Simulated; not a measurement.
# Mn4N (Pm-3m): from the first guess to the electronic structure

What volume does Mn4N (Pm-3m) take, and is it a metal or an insulator at this level? The pressure is brought towards zero step by step, and the electronic structure follows.

Method: DFT PBE, scalar-relativistic, plane waves, PAW.

Spin polarisation is switched off on purpose; where the compound carries moments, volume, stiffness and gap are then not the real material's.

**What was measured.**

Mn₄N is a metallic ferrimagnet in which nitrogen sits at the body centre of a cube, bonded to six face-centre Mn atoms, with further Mn at the corners. Compiled cell edges are 3.857 Å [1] and 3.860 Å, the latter from work of 1969 [2]. A compiled X-ray density of 6.76 g/cm³, from work of 1955 on powder [7], fits this cell. Thermal expansion and zero-point motion make a room-temperature cell larger than a static one, by something like 0.01 Å, more than the difference between the two edges. The nitrogen content can vary, so the compiled values are not fine tests.

Because the Mn sublattices oppose each other, the net moment is much smaller than the sum of the sizes of the local ones. Compiled bulk values at 0 K are 1.0 μB per formula unit [4] and, from saturation magnetization, 0.24 μB per Mn atom [5], which agree. Compiled Curie temperatures are 743 K [4] and 745 K [6].

A 10 nm epitaxial (001) film, grown on SrTiO₃ by plasma-assisted molecular beam epitaxy, has a spontaneous magnetization of 6.6 × 10⁴ A/m by magnetometry [3]. With the bulk cell volume this is about 0.4 μB per formula unit, less than half the 0 K bulk moment. The film is magnetized perpendicular to its plane, with a uniaxial anisotropy of 1.1 × 10⁵ J/m³ [3]. Cubic symmetry forbids a uniaxial term of this kind, so it describes the film and not the ideal crystal. The resistivity of such films is about 180 μΩ cm at room temperature [3].

An old compiled heat capacity, from work of 1958, is 30.26 cal/(mol K) at 293 K [8], close to the classical limit for five atoms.

Sources

[1] a printed reference work, on lattice constants of perovskite-type compounds
[2] a printed reference work, on crystal structures of metal nitrides and aluminides
[3] "Mn4N ferrimagnetic thin films for sustainable spintronics" (2019, arXiv:1901.06868)
[4] a printed reference work, on magnetic transition temperatures and moments of materials
[5] a printed reference work, on saturation magnetization and Curie points of ferromagnets
[6] a printed reference work, on factors affecting ferromagnetism and magnetisation of materials
[7] a printed reference work, on densities of refractory nitrides and silicides
[8] a printed reference work, on specific heat of refractory nitrides, aluminides and silicides

Compared below:

A printed reference work, data compilation, original work of 1969 reports, for a bulk crystal of Mn4N: lattice constant a 3.86 Å.

How close the calculation comes is told below.

## (1) The starting structure

It takes space group Pm-3m (No. 221, cubic). Conventional cell: a = 3.985 Å, b = 3.985 Å, c = 3.985 Å, α = 90.00°, β = 90.00°, γ = 90.00°. Mn (site symmetry m-3m) has 12 Mn at 2.82 Å as nearest neighbours. Mn (site symmetry 4/mmm) has 2 N at 1.99 Å as nearest neighbours. N (site symmetry m-3m) is surrounded by 6 Mn at 1.99 Å.

As a file:

```cif
data_structure
_symmetry_space_group_name_H-M 'Pm-3m'
_symmetry_Int_Tables_number 221
_cell_length_a 3.9850
_cell_length_b 3.9850
_cell_length_c 3.9850
_cell_angle_alpha 90.000
_cell_angle_beta 90.000
_cell_angle_gamma 90.000
_cell_volume 63.28
loop_
_atom_site_label
_atom_site_type_symbol
_atom_site_symmetry_multiplicity
_atom_site_Wyckoff_symbol
_atom_site_fract_x
_atom_site_fract_y
_atom_site_fract_z
_atom_site_occupancy
Mn1 Mn 1 a 0.00000 0.00000 0.00000 1
Mn2 Mn 3 c 0.50000 0.50000 0.00000 1
N1 N 1 b 0.50000 0.50000 0.50000 1
```

## (2) The first run

input.yaml

```yaml
crystal:
  lattice:
    - [3.9850131233, 0.0, 0.0]
    - [0.0, 3.9850131233, 0.0]
    - [0.0, 0.0, 3.9850131233]
  atoms:
    - { symbol: Mn, position: [0.0, 0.0, 0.0] }
    - { symbol: Mn, position: [0.5, 0.5, 0.0] }
    - { symbol: Mn, position: [0.5, 0.0, 0.5] }
    - { symbol: Mn, position: [0.0, 0.5, 0.5] }
    - { symbol: "N", position: [0.5, 0.5, 0.5] }
basis:
  ecutwfc: 420
  ecutrho_ratio: 4
kpoints:
  mp_grid: { grid: [10, 10, 10] }
hamiltonian:
  xc: pbe
scf:
  occupations: { method: gaussian, width: 0.05 }
output:
  forces: true
  stress: true
  eigenvalues: true
```

Run with:

```
$ dft run input.yaml --threads 1 --pin off --max-ram 2560MiB --backend cpu --events-out ev --progress --plain --runs-dir out
```

What it wrote, cut to the lines that bear on the results:

```text
Warning: RAYON_NUM_THREADS=1 ignored (pool sized by the plan → 1); use --threads N
[...]
Pseudopotentials: kind: paw
Pseudopotential: Mn, paw, valence charge 15, recommended cutoff 420 eV (normal), Mn.paw
Pseudopotential: N, paw, valence charge 5, recommended cutoff 420 eV (normal), N.paw
Functional definition: PBE
[...]
Crystal: 5 atoms, lattice volume = 63.283 Å³
Basis set: ecut = 420 eV, 1237 PW (Γ), exchange–correlation on 54×54×54 points (8 copies of the dense FFT grid, shifted against one another)
Bands: 39, of which v1, the nominal top of the filled ones, is band 33 counted from 1 (32 counted from 0)
Symmetry: 48 space group operations
Space group: Pm-3m (ITA 221), of the structure as read, at distance tolerance 4.0e-5 Å
k-points: 56 of 1000
[...]
SCF iter   1: F=—  HF=-15977.573433 eV  |F-HF|=—  |Δ(HF+E_count)|=         —  Δρ=1.87e-2  dr2=2.79e-1  ethr=1.77e-3  ⟨swp⟩=3.5  Hψ=6433  notcnv=0
[...]
SCF iter   8: F=-15977.568757 eV  HF=-15977.568757 eV  |F-HF|=1.93e-9  |Δ(HF+E_count)|=  3.64e-10  Δρ=5.02e-6  dr2=1.20e-8  ethr=1.54e-10  ⟨swp⟩=4.7  Hψ=7617  notcnv=0
[...]
SCF converged after 8 iterations
Free energy (F): -15977.568757 eV
[...]
E sigma→0 (E₀):  -15977.563220 eV
Entropy (-TS):   -0.011073 eV (-2.215 meV/atom)
Fermi energy:    14.353672 eV
[...]
--- Forces (eV/Å), atoms counted from 1 ---
  atom   1  Mn     0.00000000    -0.00000000     0.00000000
  atom   2  Mn     0.00000000     0.00000000    -0.00000000
  atom   3  Mn    -0.00000000    -0.00000000     0.00000000
  atom   4  Mn     0.00000000    -0.00000000    -0.00000000
  atom   5  N      0.00000000    -0.00000000    -0.00000000
[...]
--- Stress (GPa, compression-positive) ---
      -39.707487      -0.000000       0.000000
       -0.000000     -39.707487       0.000000
        0.000000       0.000000     -39.707487
  P = ⅓ Tr σ = -39.7075 GPa (-397.075 kbar)
--- Band table (eV; the first three rows and the last of 56) ---
[...]
```

Wall time 13 s (1 thread of Arm Neoverse N1, shared host); peak memory 0.37 GiB.

In short: volume 12.657 Å³/atom, pressure -39.71 GPa, metallic.

## (3) Volume 11.391 Å³/atom

input.yaml, as its differences from that of step 2:

```diff
@@ -2,5 +2,5 @@
   lattice:
-    - [3.9850131233, 0.0, 0.0]
-    - [0.0, 3.9850131233, 0.0]
-    - [0.0, 0.0, 3.9850131233]
+    - [3.8474878681, 0.0, 0.0]
+    - [0.0, 3.8474878681, 0.0]
+    - [0.0, 0.0, 3.8474878681]
   atoms:
```

Run with:

```
$ dft run input.yaml --threads 1 --pin off --max-ram 2560MiB --backend cpu --events-out ev --progress --plain --runs-dir out
```

What it wrote, cut to the lines that bear on the results:

```text
Warning: RAYON_NUM_THREADS=1 ignored (pool sized by the plan → 1); use --threads N
[...]
[... 4 set-up lines as earlier in the session ...]
[...]
Crystal: 5 atoms, lattice volume = 56.955 Å³
Basis set: ecut = 420 eV, 1141 PW (Γ), exchange–correlation on 54×54×54 points (8 copies of the dense FFT grid, shifted against one another)
Bands: 39, of which v1, the nominal top of the filled ones, is band 33 counted from 1 (32 counted from 0)
[... 1 set-up line as earlier in the session ...]
Space group: Pm-3m (ITA 221), of the structure as read, at distance tolerance 3.8e-5 Å
k-points: 56 of 1000
[...]
SCF iter   1: F=—  HF=-15978.940609 eV  |F-HF|=—  |Δ(HF+E_count)|=         —  Δρ=3.16e-2  dr2=7.29e-1  ethr=1.77e-3  ⟨swp⟩=4.1  Hψ=6590  notcnv=0
[...]
SCF iter   8: F=-15978.926160 eV  HF=-15978.926160 eV  |F-HF|=1.24e-8  |Δ(HF+E_count)|=   3.44e-8  Δρ=5.27e-6  dr2=1.69e-8  ethr=1.54e-10  ⟨swp⟩=5.8  Hψ=8763  notcnv=0
[...]
SCF converged after 8 iterations
Free energy (F): -15978.926160 eV
[...]
E sigma→0 (E₀):  -15978.921502 eV
Entropy (-TS):   -0.009315 eV (-1.863 meV/atom)
Fermi energy:    16.392638 eV
[...]
--- Forces (eV/Å), atoms counted from 1 ---
  atom   1  Mn     0.00000000    -0.00000000    -0.00000000
  atom   2  Mn     0.00000000    -0.00000000    -0.00000000
  atom   3  Mn     0.00000000    -0.00000000    -0.00000000
  atom   4  Mn     0.00000000     0.00000000    -0.00000000
  atom   5  N      0.00000000    -0.00000000    -0.00000000
[...]
--- Stress (GPa, compression-positive) ---
      -27.492430       0.000000       0.000000
        0.000000     -27.492430       0.000000
        0.000000       0.000000     -27.492430
  P = ⅓ Tr σ = -27.4924 GPa (-274.924 kbar)
--- Band table (eV; the first three rows and the last of 56) ---
[...]
```

It took 12 s on 1 thread of Arm Neoverse N1, shared host; peak memory 0.37 GiB.

Read off: volume 11.391 Å³/atom, pressure -27.49 GPa, metallic.

## (4) Next volume: 10.252 Å³/atom

input.yaml, as its differences from that of step 3:

```diff
@@ -2,5 +2,5 @@
   lattice:
-    - [3.8474878681, 0.0, 0.0]
-    - [0.0, 3.8474878681, 0.0]
-    - [0.0, 0.0, 3.8474878681]
+    - [3.714708694, 0.0, 0.0]
+    - [0.0, 3.714708694, 0.0]
+    - [0.0, 0.0, 3.714708694]
   atoms:
```

Run with:

```
$ dft run input.yaml --threads 1 --pin off --max-ram 2560MiB --backend cpu --events-out ev --progress --plain --runs-dir out
```

What it wrote, cut to the lines that bear on the results:

```text
Warning: RAYON_NUM_THREADS=1 ignored (pool sized by the plan → 1); use --threads N
[...]
[... 4 set-up lines as earlier in the session ...]
[...]
Crystal: 5 atoms, lattice volume = 51.259 Å³
Basis set: ecut = 420 eV, 1021 PW (Γ), exchange–correlation on 50×50×50 points (8 copies of the dense FFT grid, shifted against one another)
Bands: 39, of which v1, the nominal top of the filled ones, is band 33 counted from 1 (32 counted from 0)
[... 1 set-up line as earlier in the session ...]
Space group: Pm-3m (ITA 221), of the structure as read, at distance tolerance 3.7e-5 Å
k-points: 56 of 1000
[...]
SCF iter   1: F=—  HF=-15979.571167 eV  |F-HF|=—  |Δ(HF+E_count)|=         —  Δρ=2.97e-2  dr2=5.81e-1  ethr=1.77e-3  ⟨swp⟩=4.9  Hψ=6782  notcnv=0
[...]
SCF iter   8: F=-15979.556596 eV  HF=-15979.556596 eV  |F-HF|=2.11e-8  |Δ(HF+E_count)|=   7.35e-8  Δρ=6.67e-6  dr2=2.59e-8  ethr=1.54e-10  ⟨swp⟩=5.5  Hψ=9533  notcnv=0
[...]
SCF converged after 8 iterations
Free energy (F): -15979.556596 eV
[...]
E sigma→0 (E₀):  -15979.552639 eV
Entropy (-TS):   -0.007914 eV (-1.583 meV/atom)
Fermi energy:    18.641767 eV
[...]
--- Forces (eV/Å), atoms counted from 1 ---
  atom   1  Mn    -0.00000000    -0.00000000    -0.00000000
  atom   2  Mn     0.00000000    -0.00000000     0.00000000
  atom   3  Mn     0.00000000    -0.00000000     0.00000000
  atom   4  Mn     0.00000000     0.00000000     0.00000000
  atom   5  N      0.00000000    -0.00000000     0.00000000
[...]
--- Stress (GPa, compression-positive) ---
       -5.699424       0.000000       0.000000
        0.000000      -5.699424       0.000000
        0.000000       0.000000      -5.699424
  P = ⅓ Tr σ = -5.6994 GPa (-56.994 kbar)
--- Band table (eV; the first three rows and the last of 56) ---
[...]
```

Run time: 12 s. Hardware: 1 thread of Arm Neoverse N1, shared host; peak memory 0.36 GiB.

This gives: volume 10.252 Å³/atom, pressure -5.70 GPa, no gap.

## (5) Stepping to 10.040 Å³/atom

input.yaml, as its differences from that of step 4:

```diff
@@ -2,5 +2,5 @@
   lattice:
-    - [3.714708694, 0.0, 0.0]
-    - [0.0, 3.714708694, 0.0]
-    - [0.0, 0.0, 3.714708694]
+    - [3.6888873662, 0.0, 0.0]
+    - [0.0, 3.6888873662, 0.0]
+    - [0.0, 0.0, 3.6888873662]
   atoms:
```

Run with:

```
$ dft run input.yaml --threads 1 --pin off --max-ram 2560MiB --backend cpu --events-out ev --progress --plain --runs-dir out
```

What it wrote, cut to the lines that bear on the results:

```text
Warning: RAYON_NUM_THREADS=1 ignored (pool sized by the plan → 1); use --threads N
[...]
[... 4 set-up lines as earlier in the session ...]
[...]
Crystal: 5 atoms, lattice volume = 50.198 Å³
Basis set: ecut = 420 eV, 949 PW (Γ), exchange–correlation on 50×50×50 points (8 copies of the dense FFT grid, shifted against one another)
Bands: 39, of which v1, the nominal top of the filled ones, is band 33 counted from 1 (32 counted from 0)
[... 2 set-up lines as earlier in the session ...]
k-points: 56 of 1000
[...]
SCF iter   1: F=—  HF=-15979.589041 eV  |F-HF|=—  |Δ(HF+E_count)|=         —  Δρ=2.83e-2  dr2=5.14e-1  ethr=1.77e-3  ⟨swp⟩=5.0  Hψ=6871  notcnv=0
[...]
SCF iter   8: F=-15979.575505 eV  HF=-15979.575505 eV  |F-HF|=7.05e-9  |Δ(HF+E_count)|=   5.05e-8  Δρ=4.47e-6  dr2=9.63e-9  ethr=1.54e-10  ⟨swp⟩=5.4  Hψ=8815  notcnv=0
[...]
SCF converged after 8 iterations
Free energy (F): -15979.575505 eV
[...]
E sigma→0 (E₀):  -15979.571667 eV
Entropy (-TS):   -0.007676 eV (-1.535 meV/atom)
Fermi energy:    19.115036 eV
[...]
--- Forces (eV/Å), atoms counted from 1 ---
  atom   1  Mn    -0.00000000     0.00000000    -0.00000000
  atom   2  Mn    -0.00000000     0.00000000    -0.00000000
  atom   3  Mn    -0.00000000    -0.00000000    -0.00000000
  atom   4  Mn     0.00000000    -0.00000000    -0.00000000
  atom   5  N      0.00000000     0.00000000     0.00000000
[...]
--- Stress (GPa, compression-positive) ---
        0.096099       0.000000       0.000000
        0.000000       0.096099       0.000000
       -0.000000       0.000000       0.096099
  P = ⅓ Tr σ = 0.0961 GPa (0.961 kbar)
--- Band table (eV; the first three rows and the last of 56) ---
[...]
```

It took 11 s on 1 thread of Arm Neoverse N1, shared host; peak memory 0.36 GiB.

This gives: volume 10.040 Å³/atom, pressure 0.10 GPa, a metal on this mesh.

## (6) The volume search in one table

```csv
step,level,mesh,relaxed,volume (Å³/atom),pressure (GPa)
2,PBE,10×10×10,nothing,12.657,-39.71
3,PBE,10×10×10,nothing,11.391,-27.49
4,PBE,10×10×10,nothing,10.252,-5.70
5,PBE,10×10×10,nothing,10.040,0.10
```

The cell before and after:

| cell as typed | before | after | change |
| --- | --- | --- | --- |
| a (Å) | 3.985 | 3.689 | -7.4 % |
| b (Å) | 3.985 | 3.689 | -7.4 % |
| c (Å) | 3.985 | 3.689 | -7.4 % |
| volume (Å³/atom) | 12.657 | 10.040 | -20.7 % |
| shortest distance (Å) | 1.993 | 1.844 | -7.4 % |
| space group | Pm-3m | Pm-3m | same |

(Continued in part 2 of 2.)
